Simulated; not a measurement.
# GaN (gallium nitride), MnGa35N36 defect cell: relaxing cell and atoms, relaxing the atoms and phonons

The task, for GaN (gallium nitride), MnGa35N36 defect cell: 3 runs in a chain (relaxing cell and atoms, relaxing the atoms and phonons).

Computed with an electronic-structure code (DFT PBE, scalar-relativistic, plane waves, PAW, unless a step's input says otherwise).

1 further run of the same task is left out (it didn't finish).

**Experimental background.**

Reference works give room-temperature lattice constants of a = 3.189 Å and c = 5.185 Å [3] and a density of 6.1 g/cm³ [7]. Electron microscopy and diffraction on an epitaxial film on AlN-buffered sapphire gave spacings of 2.59 Å for (0002) and 2.76 Å for (10-10) [14], which match these constants to the precision quoted. The compiled linear expansion coefficients, probably means over a range above room temperature, are 3.17 × 10⁻⁶ /K along c and 5.59 × 10⁻⁶ /K along a [10]; the latter is high against the usual value of roughly 4 × 10⁻⁶ /K. A compiled Poisson's ratio of 0.378 for <0001>, from X-ray measurements of the relative changes of a and c [11], is unusual: the commonly accepted elastic constants give about 0.2 for uniaxial stress along c, and a strain ratio of about 0.5 for biaxial stress in the basal plane. Compiled Raman frequencies at room temperature are 145 (E2 low), 533 (A1 TO), 560 (E1 TO), 567 (E2 high) and 735 cm⁻¹ (A1 LO) [4]; an LO phonon energy of 91.2 meV [10] corresponds to the last of these. The molar specific heat is listed as 38 J/(mol K) at room temperature [5]. Calorimetry on solution-grown single crystals, n-type through oxygen donors, gave a Debye temperature of 863 ± 3 K from a fit between 300 and 1400 K, taken as independent of temperature and with a linear term for thermal expansion [6]. The compiled static dielectric constant is 9.5 perpendicular and 10.4 parallel to c [1], and the high-frequency constant is 5.35 [9].

The compiled band gap is 3.4 eV at 300 K and 3.5 eV at 0 K, and rises with pressure by 4.2 × 10⁻⁶ eV/bar [2]. Even the 0 K gap is lowered by zero-point motion, so a static-lattice gap should be larger. The A, B and C exciton transitions are listed at 3.4751 ± 0.0005, 3.4815 ± 0.001 and 3.493 ± 0.005 eV [4]. The corresponding exciton energies of 20 and 18.5 meV (A and B, photoreflectance) and 22.4 meV (C, photoluminescence) [4] are evidently binding energies; that of A is below the roughly 25 meV now usually accepted. Cyclotron resonance at 6 K gave an electron polaron mass of 0.22 m0 [4], which exceeds the bare band mass. An acoustic deformation potential of 8.54 eV for conduction electrons was deduced, without screening, from low-temperature mobilities of a two-dimensional electron gas [15]. In photoemission from a thick film on c-plane sapphire, Ga 3d and N 1s lie 17.67 and 394.96 eV below the valence-band maximum [8]. An A-plane film on R-plane sapphire, with the band edge extrapolated linearly to 2.06 ± 0.03 eV and Ga 3d at 19.70 eV [13], gives a Ga 3d separation in close agreement. For an unintentionally doped n-type epilayer on sapphire, a photoluminescence activation energy of 0.51 eV was interpreted as the capture barrier for DX-centre formation, with oxygen proposed as the donor [12]. That assignment is doubtful, since oxygen in GaN is known as a shallow donor at ambient pressure.

Sources

[1] a printed reference work, on semiconductor material properties and physical constants tables
[2] a printed reference work, on semiconductor band gaps and basic material parameters
[3] a printed reference work, on crystal structure and properties of common semiconductors
[4] a printed reference work, on lattice and electronic properties of gallium compounds
[5] a printed reference work, on thermal properties of wide bandgap nitride semiconductors
[6] "Heat capacity of $\alpha$-GaN: Isotope Effects" (2005, arXiv:cond-mat/0503522)
[7] a printed reference work, on crystal structures of III-V compound semiconductors
[8] "Valence band offset of β-Ga2O3/wurtzite GaN heterostructure measured by X-ray photoelectron spectroscopy" (2012, doi:10.1186/1556-276X-7-562)
[9] a printed reference work, on basic parameters of gallium nitride semiconductor
[10] a printed reference work, on material properties of III-nitride semiconductors and SiC
[11] a printed reference work, on physical properties of gallium and aluminum nitride
[12] "Metastability from Photoluminescence of n-type GaN" (2004, arXiv:cond-mat/0411224)
[13] "Band offsets of non-polar A-plane GaN/AlN and AlN/GaN heterostructures measured by X-ray photoemission spectroscopy" (2014, doi:10.1186/1556-276X-9-470)
[14] "Study of Edge and Screw Dislocation Density in GaN/Al2O3 Heterostructure" (2019, doi:10.3390/ma12244205)
[15] a printed reference work, on electron transport and Hall analysis of GaN

The values used for the comparison:

From “Vacancy defect in bulk and at (10\overline10) surface of GaN: A combined first-principles theoretical and experimental analysis”, 2017, arxiv:1710.05670, for a bulk crystal of GaN: lattice constant a 3.189 Å; lattice constant c 5.186 Å.

The runs below are set against these values where they give the same quantity.

### 1 Starting point

Symmetry: P6_3mc, No. 186, hexagonal system. The conventional cell has a = 3.190 Å, b = 3.190 Å, c = 5.190 Å, α = 90.00°, β = 90.00°, γ = 120.00°. Ga (site symmetry 3m) has 4 N at 1.95 to 1.96 Å in its first shell of neighbours. N (site symmetry 3m) has 4 Ga at 1.95 to 1.96 Å in its first shell of neighbours.

As a file:

```
Ga N
1.0
     3.19000    0.00000    0.00000
    -1.59500    2.76262    0.00000
     0.00000    0.00000    5.19000
Ga N
2 2
Direct
  0.33333 0.66667 0.00000
  0.66667 0.33333 0.50000
  0.33333 0.66667 0.37700
  0.66667 0.33333 0.87700
```

### 2 Relaxing cell and atoms: GaN (gallium nitride), no spin

The input, input.yaml:

```yaml
crystal:
  lattice:
    - [3.19, 0.0, 0.0]
    - [-1.595, 2.762621038, 0.0]
    - [0.0, 0.0, 5.19]
  atoms:
    - { symbol: Ga, position: [0.333333333, 0.666666667, 0.0] }
    - { symbol: Ga, position: [0.666666667, 0.333333333, 0.5] }
    - { symbol: "N", position: [0.333333333, 0.666666667, 0.377] }
    - { symbol: "N", position: [0.666666667, 0.333333333, 0.877] }
scf:
  occupations: { method: fixed }
output:
  forces: true
  stress: true
  eigenvalues: true
  write_density: true
  write_potential: true
  elf: true
  volumetric_format: npy
hamiltonian:
  xc: pbe
kpoints:
  mp_grid: { grid: [8, 8, 5] }
basis:
  ecutwfc: 520
relax:
  f_tol: 0.002
  max_steps: 60
  cell: { stress_tol: 0.03 }
```

Launch:

```
$ dft run input.yaml --threads 8 --pin off --max-ram 20480MiB --backend cpu --events-out ev --progress --plain --runs-dir out
```

The program printed:

```text
Warning: RAYON_NUM_THREADS=8 ignored (pool sized by the plan → 8); use --threads N
Engine: dft, x86_64-unknown-linux-gnu
Pseudopotentials: kind: paw
Pseudopotential: Ga, paw, valence charge 13, recommended cutoff 420 eV (normal), Ga.paw
Pseudopotential: N, paw, valence charge 5, recommended cutoff 420 eV (normal), N.paw
Functional definition: PBE
  parameter kappa = 0.804
  parameter beta = 0.06672455060314922
  exchange = pbe_x(kappa = kappa, mu = beta*pi^2/3)
  correlation = pbe_c(beta = beta)
Crystal: 4 atoms, lattice volume = 45.738 Å³
Basis set: ecut = 520 eV, 1237 PW (Γ), exchange–correlation on 48×48×80 points (8 copies of the dense FFT grid, shifted against one another)
Bands: 22, of which v1, the nominal top of the filled ones, is band 18 counted from 1 (17 counted from 0)
Symmetry: 12 space group operations
Space group: P63mc (ITA 186), of the structure as read, at distance tolerance 3.6e-5 Å
k-points: 30 of 320 (time reversal used)
Non-local potential: Ga, projectors of the file, l = 0: 2, l = 1: 2, l = 2: 3, l = 3: 1
Non-local potential: N, projectors of the file, l = 0: 2, l = 1: 2, l = 2: 1
PAW form: soft (Blöchl's): semilocal exchange-correlation on the pseudo side does not see the compensation charge
PAW one-centre angular grid: Ga, 590 points (default); XC on 64 Gauss nodes
PAW one-centre angular grid: N, 110 points (default); XC on 64 Gauss nodes
Initial density: superposition of atomic densities (neutral atoms: chi_scale 0, normalization atom), corrected by the library's trained network
Initial wavefunctions: pseudopotential atomic-orbital guess
Functional: x = pbe(κ = 0.804, μ = 0.2195149727645171), c = pbe(β = 0.06672455060314922)
SCF iter   1: F=—  HF=-8335.830231 eV  |F-HF|=—  |Δ(HF+E_count)|=         —  Δρ=1.07e-3  dr2=1.94e-4  ethr=1.77e-3  ⟨swp⟩=4.8  Hψ=2431  notcnv=0  defer=50
preconditioner: auto → Resta (q_TF=auto, 2.622 Å⁻¹)  ε∞=5.0  [insulator: Δε(μ)=1.896 eV  Ē_g=16.573 eV  n_scr=22 (ndim 8)  ℏωp=32.9 eV  f_vac=0.008  ε∞_Penn≈5.0]
SCF iter   2: F=—  HF=-8335.830758 eV  |F-HF|=—  |Δ(HF+E_count)|=   5.27e-4  Δρ=6.01e-4  dr2=6.34e-5  ethr=5.40e-7  ⟨swp⟩=2.5  Hψ=1520  notcnv=0  defer=60
SCF iter   3: F=—  HF=-8335.830903 eV  |F-HF|=—  |Δ(HF+E_count)|=   1.45e-4  Δρ=1.38e-4  dr2=5.19e-6  ethr=1.76e-7  ⟨swp⟩=2.5  Hψ=1257  notcnv=0  defer=57
SCF iter   4: F=—  HF=-8335.830905 eV  |F-HF|=—  |Δ(HF+E_count)|=   1.14e-6  Δρ=5.77e-5  dr2=1.07e-6  ethr=1.44e-8  ⟨swp⟩=2.0  Hψ=1200  notcnv=0  defer=58
SCF iter   5: F=—  HF=-8335.830905 eV  |F-HF|=—  |Δ(HF+E_count)|=   2.51e-7  Δρ=2.77e-5  dr2=2.35e-7  ethr=2.98e-9  ⟨swp⟩=2.0  Hψ=1181  notcnv=0  defer=58
SCF iter   6: F=-8335.830905 eV  HF=-8335.830905 eV  |F-HF|=1.67e-8  |Δ(HF+E_count)|=   4.38e-7  Δρ=1.26e-5  dr2=5.16e-8  ethr=2.78e-10  ⟨swp⟩=10.2  Hψ=5040  notcnv=0
SCF 1 converged in 6 iterations: F = -8335.830905 eV  dr2 = 5.16e-8
relax step   1: F+E_penalty+E_count = -8335.83090529 eV  Δ(F+E_penalty+E_count) = +0.000e0 eV  max|allowed force component| = 7.861e-3 eV/Å  Δτ_max = 0.0000 Å  P = +5.095 GPa  Ω = 45.738 Å³  (6 SCF iters, dr2 threshold 1.00e-7 eV, accepted)
Crystal: 4 atoms, lattice volume = 46.486 Å³
Initial density: handed on by an earlier stage of this run
Initial wavefunctions: those handed on with the density
iter 1 solved again at ethr=1.42e-5 eV; its pass at ethr=3.10e-3 eV (dr2=5.11e-3 eV) is discarded
SCF iter   1: F=—  HF=-8335.848730 eV  |F-HF|=—  |Δ(HF+E_count)|=         —  Δρ=3.13e-3  dr2=5.11e-3  ethr=1.42e-5  ⟨swp⟩=1.0  Hψ=3033  notcnv=0  defer=52
preconditioner: auto → Resta (q_TF=auto, 2.614 Å⁻¹)  ε∞=4.9  [insulator: Δε(μ)=1.767 eV  Ē_g=16.463 eV  n_scr=22 (ndim 8)  ℏωp=32.7 eV  f_vac=0.011  ε∞_Penn≈4.9]
SCF iter   2: F=—  HF=-8335.847386 eV  |F-HF|=—  |Δ(HF+E_count)|=   1.34e-3  Δρ=6.83e-4  dr2=2.25e-4  ethr=1.42e-5  ⟨swp⟩=2.0  Hψ=891  notcnv=0  defer=59
SCF iter   3: F=—  HF=-8335.847412 eV  |F-HF|=—  |Δ(HF+E_count)|=   2.61e-5  Δρ=4.10e-4  dr2=6.86e-5  ethr=6.25e-7  ⟨swp⟩=1.7  Hψ=1035  notcnv=0  defer=21
SCF iter   4: F=—  HF=-8335.847437 eV  |F-HF|=—  |Δ(HF+E_count)|=   2.59e-5  Δρ=9.71e-5  dr2=3.87e-6  ethr=1.90e-7  ⟨swp⟩=3.0  Hψ=1296  notcnv=0  defer=58
SCF iter   5: F=—  HF=-8335.847435 eV  |F-HF|=—  |Δ(HF+E_count)|=   2.03e-6  Δρ=4.99e-5  dr2=6.95e-7  ethr=1.11e-9  ⟨swp⟩=11.5  Hψ=6406  notcnv=0
SCF iter   6: F=-8335.847437 eV  HF=-8335.847437 eV  |F-HF|=3.99e-8  |Δ(HF+E_count)|=   1.13e-6  Δρ=8.87e-6  dr2=3.46e-8  ethr=1.11e-9  ⟨swp⟩=9.9  Hψ=5073  notcnv=0
SCF 2 converged in 6 iterations: F = -8335.847437 eV  dr2 = 3.46e-8
  Residual-converged pass: ⟨swp⟩=1.0  Hψ=780  notcnv=0  max |occ|·‖R‖ = 7.1e-9 eV (tolerance 1.0e-8 eV)  dr2=3.46e-8  dr2_onsite=2.97e-9  max |Δocc| = 0.0e0
relax step   2: F+E_penalty+E_count = -8335.84743661 eV  Δ(F+E_penalty+E_count) = -1.653e-2 eV  max|allowed force component| = 1.197e-3 eV/Å  Δτ_max = 0.0009 Å  P = +2.041 GPa  Ω = 46.486 Å³  energy of the carried Pulay correction = -7.533e-5 eV  (6 SCF iters, dr2 threshold 4.00e-7 eV, accepted)
Crystal: 4 atoms, lattice volume = 47.001 Å³
iter 1 solved again at ethr=6.20e-6 eV; its pass at ethr=3.10e-3 eV (dr2=2.23e-3 eV) is discarded
SCF iter   1: F=—  HF=-8335.851327 eV  |F-HF|=—  |Δ(HF+E_count)|=         —  Δρ=2.05e-3  dr2=2.25e-3  ethr=6.20e-6  ⟨swp⟩=2.1  Hψ=2935  notcnv=0  defer=58
preconditioner: auto → Resta (q_TF=auto, 2.610 Å⁻¹)  ε∞=4.9  [insulator: Δε(μ)=1.703 eV  Ē_g=16.388 eV  n_scr=22 (ndim 8)  ℏωp=32.5 eV  f_vac=0.012  ε∞_Penn≈4.9]
SCF iter   2: F=—  HF=-8335.850739 eV  |F-HF|=—  |Δ(HF+E_count)|=   5.88e-4  Δρ=4.46e-4  dr2=1.01e-4  ethr=6.20e-6  ⟨swp⟩=2.0  Hψ=893  notcnv=0  defer=59
SCF iter   3: F=—  HF=-8335.850765 eV  |F-HF|=—  |Δ(HF+E_count)|=   2.62e-5  Δρ=2.78e-4  dr2=3.07e-5  ethr=2.80e-7  ⟨swp⟩=2.2  Hψ=1096  notcnv=0  defer=4
SCF iter   4: F=—  HF=-8335.850779 eV  |F-HF|=—  |Δ(HF+E_count)|=   1.37e-5  Δρ=8.05e-5  dr2=2.40e-6  ethr=8.53e-8  ⟨swp⟩=2.0  Hψ=1059  notcnv=0  defer=39
SCF iter   5: F=—  HF=-8335.850777 eV  |F-HF|=—  |Δ(HF+E_count)|=   1.99e-6  Δρ=3.87e-5  dr2=4.01e-7  ethr=1.11e-9  ⟨swp⟩=11.7  Hψ=6565  notcnv=0
SCF iter   6: F=-8335.850777 eV  HF=-8335.850777 eV  |F-HF|=1.44e-8  |Δ(HF+E_count)|=   5.59e-7  Δρ=1.38e-5  dr2=6.25e-8  ethr=1.11e-9  ⟨swp⟩=9.6  Hψ=4940  notcnv=0
SCF 3 converged in 6 iterations: F = -8335.850777 eV  dr2 = 6.25e-8
relax step   3: F+E_penalty+E_count = -8335.85077736 eV  Δ(F+E_penalty+E_count) = -3.341e-3 eV  max|allowed force component| = 2.543e-3 eV/Å  Δτ_max = 0.0002 Å  P = +0.086 GPa  Ω = 47.001 Å³  energy of the carried Pulay correction = -1.265e-4 eV  (6 SCF iters, dr2 threshold 4.00e-7 eV, accepted)
[... 9 lines left out ...]
relax step   4: F+E_penalty+E_count = -8335.85078395 eV  Δ(F+E_penalty+E_count) = -6.595e-6 eV  max|allowed force component| = 1.530e-3 eV/Å  Δτ_max = 0.0001 Å  P = +0.002 GPa  Ω = 47.024 Å³  energy of the carried Pulay correction = -1.287e-4 eV  (4 SCF iters, dr2 threshold 5.71e-8 eV, accepted)
Initial wavefunctions: pseudopotential atomic-orbital guess (no wavefunctions were taken with the density)
iter 1 solved again at ethr=4.34e-8 eV; its pass at ethr=3.10e-3 eV (dr2=1.56e-5 eV) is discarded
SCF iter   1: F=—  HF=-8335.850849 eV  |F-HF|=—  |Δ(HF+E_count)|=         —  Δρ=9.71e-5  dr2=1.38e-7  ethr=4.34e-8  ⟨swp⟩=3.0  Hψ=4337  notcnv=0  defer=60
SCF iter   2: F=—  HF=-8335.850912 eV  |F-HF|=—  |Δ(HF+E_count)|=   6.30e-5  Δρ=5.19e-5  dr2=9.69e-8  ethr=3.84e-10  ⟨swp⟩=2.0  Hψ=1181  notcnv=0  defer=15
SCF iter   3: F=—  HF=-8335.850926 eV  |F-HF|=—  |Δ(HF+E_count)|=   1.33e-5  Δρ=1.24e-5  dr2=4.23e-9  ethr=2.69e-10  ⟨swp⟩=2.0  Hψ=1009  notcnv=0  defer=14
SCF iter   4: F=—  HF=-8335.850926 eV  |F-HF|=—  |Δ(HF+E_count)|=   8.35e-7  Δρ=1.99e-6  dr2=2.43e-10  ethr=1.18e-11  ⟨swp⟩=2.0  Hψ=1200  notcnv=0  defer=15
SCF iter   5: F=—  HF=-8335.850926 eV  |F-HF|=—  |Δ(HF+E_count)|=   2.10e-8  Δρ=3.68e-7  dr2=4.46e-11  ethr=1.00e-12  ⟨swp⟩=2.0  Hψ=1194  notcnv=0  defer=15
SCF iter   6: F=-8335.850926 eV  HF=-8335.850926 eV  |F-HF|=2.47e-10  |Δ(HF+E_count)|=  1.51e-10  Δρ=2.30e-7  dr2=9.08e-12  ethr=1.00e-12  ⟨swp⟩=7.1  Hψ=3751  notcnv=0
SCF 5 converged in 6 iterations: F = -8335.850926 eV  dr2 = 9.08e-12
relax step   5: F+E_penalty+E_count = -8335.85092643 eV  Δ(F+E_penalty+E_count) = -1.425e-4 eV  max|allowed force component| = 1.529e-3 eV/Å  Δτ_max = 0.0000 Å  P = +0.007 GPa  Ω = 47.024 Å³  stress off target by 7.47e-3 GPa  SCF on the basis re-selected at this cell (its energy is not comparable with the rows above)  (6 SCF iters)
basis re-selected at this cell: Δ(F+E_penalty+E_count) = -1.425e-4 eV, ΔP = +0.005 GPa vs the last step (what re-selecting the basis moved, of the pressure what is left beyond the Pulay correction that the steps carried, after the strain that the cell walked since its last selection, with what the two solves' SCF thresholds leave and, on support functions, any second-order correction that the steps lacked; it is no measure of the basis error at this ecutwfc). This SCF's stress stands 7.47e-3 GPa from its target on what of the cell is left free (relax.cell.stress_tol is 3.00e-2 GPa) and its largest allowed force component is 1.53e-3 eV/Å (relax.f_tol is 2.00e-3 eV/Å): within both
SCF converged after 6 iterations
Free energy (F): -8335.850926 eV
Harris-Foulkes:  -8335.850926 eV  (|F-HF|=2.47e-10)
Internal energy: -8335.850926 eV  (E = F + TS)
E sigma→0 (E₀):  -8335.850926 eV
Fermi energy:    9.262938 eV
--- Per-component energies (eV) ---
  E_band       = -24.101227
  E_kinetic    = 491.826316
  E_local      = -3949.937300  (includes V_loc(G=0)·N_el)
  E_nonlocal   = 949.626381
  E_hartree    = 1814.066535
  E_xc         = -256.709647
  E_vxc        = -267.102910  (∫ρ·V_xc dr)
  E_paw        = -4241.621714  (= ΣΔE_a)
  E_vpaw       = -876.646864  (= ΣTr[D̂ρ^β])
  E_aug_tail   = -0.000014  (compensation charges beyond the density's cutoff)
  E_ewald      = -3143.101483
  E_smearing   = -0.000000  (= −TS)
  E_closure    = -0.000000  (closes the sum)
  Σ components = -8335.850926   (vs F -8335.850926, Δ=0.00e0)
--- Forces (eV/Å), atoms counted from 1 ---
  atom   1  Ga    -0.00000000     0.00000000    -0.00152933
  atom   2  Ga     0.00000000    -0.00000000    -0.00152933
  atom   3  N     -0.00000000     0.00000000     0.00152913
  atom   4  N      0.00000000    -0.00000000     0.00152913
  max |Σ_I F_I| component: 4.02e-7 eV/Å
--- Stress (GPa, compression-positive) ---
        0.007475       0.000000      -0.000000
       -0.000000       0.007475      -0.000000
       -0.000000      -0.000000       0.006410
  P = ⅓ Tr σ = 0.0071 GPa (0.071 kbar)
--- Band table (eV; the first three rows and the last of 30) ---
  k-point 0: bands = ["-6.4708", "-5.6701", "-4.2048", "-4.1907", "-4.1907", "-4.1355", "-4.1355", "-3.9624", "-3.9624", "-3.8731", "-3.8731", "-2.6166", "2.4013", "8.2675", "8.2675", "9.2262", "9.2629", "9.2629", "10.9761", "13.3325", "18.2843", "19.0000"]
  k-point 1: bands = ["-6.3639", "-5.7057", "-4.1888", "-4.1888", "-4.1677", "-4.1438", "-4.1438", "-3.9509", "-3.9509", "-3.8789", "-3.8789", "-2.9737", "3.0627", "8.1349", "8.3582", "8.3582", "9.1635", "9.1635", "11.8898", "13.4069", "18.0202", "18.9546"]
  k-point 2: bands = ["-6.1018", "-5.8429", "-4.1798", "-4.1798", "-4.1625", "-4.1625", "-4.0038", "-3.9240", "-3.9240", "-3.8967", "-3.8967", "-3.5935", "4.5808", "6.3814", "8.5999", "8.5999", "8.9076", "8.9076", "12.9948", "13.4628", "17.5892", "17.8286"]
  k-point 29: bands = ["-5.5386", "-5.5228", "-4.1061", "-4.0846", "-4.0789", "-4.0285", "-3.9511", "-3.9409", "-3.9129", "-3.9096", "-2.2888", "-2.1895", "3.1420", "3.3087", "5.1695", "5.8619", "7.5352", "7.8323", "14.9935", "15.5508", "16.5363", "17.0158"]
--- Relaxed structure (4 steps of the walk, 4 accepted, 1 SCFs on fresh bases) ---
  F+E_penalty+E_count = -8335.85092643 eV   max|allowed force component| = 1.529e-3 eV/Å   (the final SCF, on the basis selected at the relaxed cell)
  cell:  # Å, volume = 47.0244 Å³
    - [3.218198602329818, 2.2905693935842296e-34, 3.368394614602829e-18]
    - [-1.609099301164909, 2.787041744041197, -1.6841973073014139e-18]
    - [5.480240768030603e-18, -1.0714156289801347e-33, 5.242845264223372]
  atoms:
    - { symbol: Ga, position: [0.33333333333333337, 0.6666666666666667, 0.00014933184017557418] }
    - { symbol: Ga, position: [0.6666666666666667, 0.33333333333333337, 0.5001493318401755] }
    - { symbol: N, position: [0.33333333333333337, 0.6666666666666667, 0.3768506681598245] }
    - { symbol: N, position: [0.6666666666666667, 0.33333333333333337, 0.8768506681598244] }
```

Wall time 2.8 s (8 threads of Intel Xeon Platinum 8488C (Sapphire Rapids), shared host); peak memory 0.53 GiB.

Step by step:

```
step  energy from step 1 (eV/cell)  largest force component (eV/Å)  pressure (GPa)  volume (Å³)
   1                        0.0000                          0.0079            5.10        45.74
   2                       -0.0165                          0.0012            2.04        46.49
   3                       -0.0199                          0.0025            0.09        47.00
   4                       -0.0199                          0.0015            0.00        47.02
   5                       -0.0200                          0.0015            0.01        47.02
```

Step 1 is the start. Step 5 repeats the geometry before it on a plane-wave basis chosen anew for that cell, so its energy need not be comparable with the rows above.

|  | before | after | change |
| --- | --- | --- | --- |
| a (Å) | 3.190 | 3.218 | +0.9 % |
| b (Å) | 3.190 | 3.218 | +0.9 % |
| c (Å) | 5.190 | 5.243 | +1.0 % |
| volume (Å³/atom) | 11.43 | 11.76 | +2.8 % |
| shortest distance (Å) | 1.949 | 1.967 | +0.9 % |
| space group (0.01 Å) | P6_3mc | P6_3mc | same |

The run keeps the 12 symmetry operations of the start, so it could not have lowered the symmetry.

Density in a lattice plane of the grid's cell (edges 3.22 and 5.24 Å, at 0.333 of the third edge), which holds Ga and N.

Ten even steps from '0' (0.06 e/Å³) to '9' (40.15 e/Å³):
```
00000000000000
00000000000000
00000000000000
00000000000000
00000000000000
00000000000000
00000000000000
00000000000000
00000000254100
00000000498200
00000000254100
00000000000000
00000000000000
00000000000000
00000000000000
00000000000000
00000000000000
00000000000000
00000000000000
00000000000000
```
Columns run along the first of these edges and rows up along the second, over one cell in 14 and 20 even steps from the bottom left corner. Atoms in the plane (fractional): Ga at (0.67, 0.50), N at (0.67, 0.88).

ELF in the same plane.

Ten even steps from ' ' (0.02) to '@' (0.84):
```
==::::::::++%%@@%%**##@@@@##
++::..::--**@@@@++..::##@@%%
++::....--**@@%%++..::##@@%%
==::....::++%%@@%%####@@@@##
--..    ..==**%%@@@@@@@@%%**
..        ::==++********++--
..        ..::::::::::::::::
............::::..  ....::::
::::----::::::..        ..::
::==++++==::::..  ..    ..::
==**####++--::..        ..::
++######**==::::........::--
++**####**++--::::::::::::--
==******++==::::........::--
--========::....        ..::
..::--::::..              ..
............                
............::::--------::..
::::::::::::==**######**++--
--::::::::--**%%@@@@@@@@%%++
```
Columns run along the first of these edges and rows up along the second, over one cell in 14 and 20 even steps from the bottom left corner. Atoms in the plane (fractional): Ga at (0.67, 0.50), N at (0.67, 0.88).

Both are smooth fields of the valence electrons: close to the nuclei they are not physical.

The highest ELF values outside the cores: 0.86 on the N–Ga line, 0.7 Å from N; 0.85 in the shell around N, 0.6 Å from N.

(Part 1 of 2 ends here.)
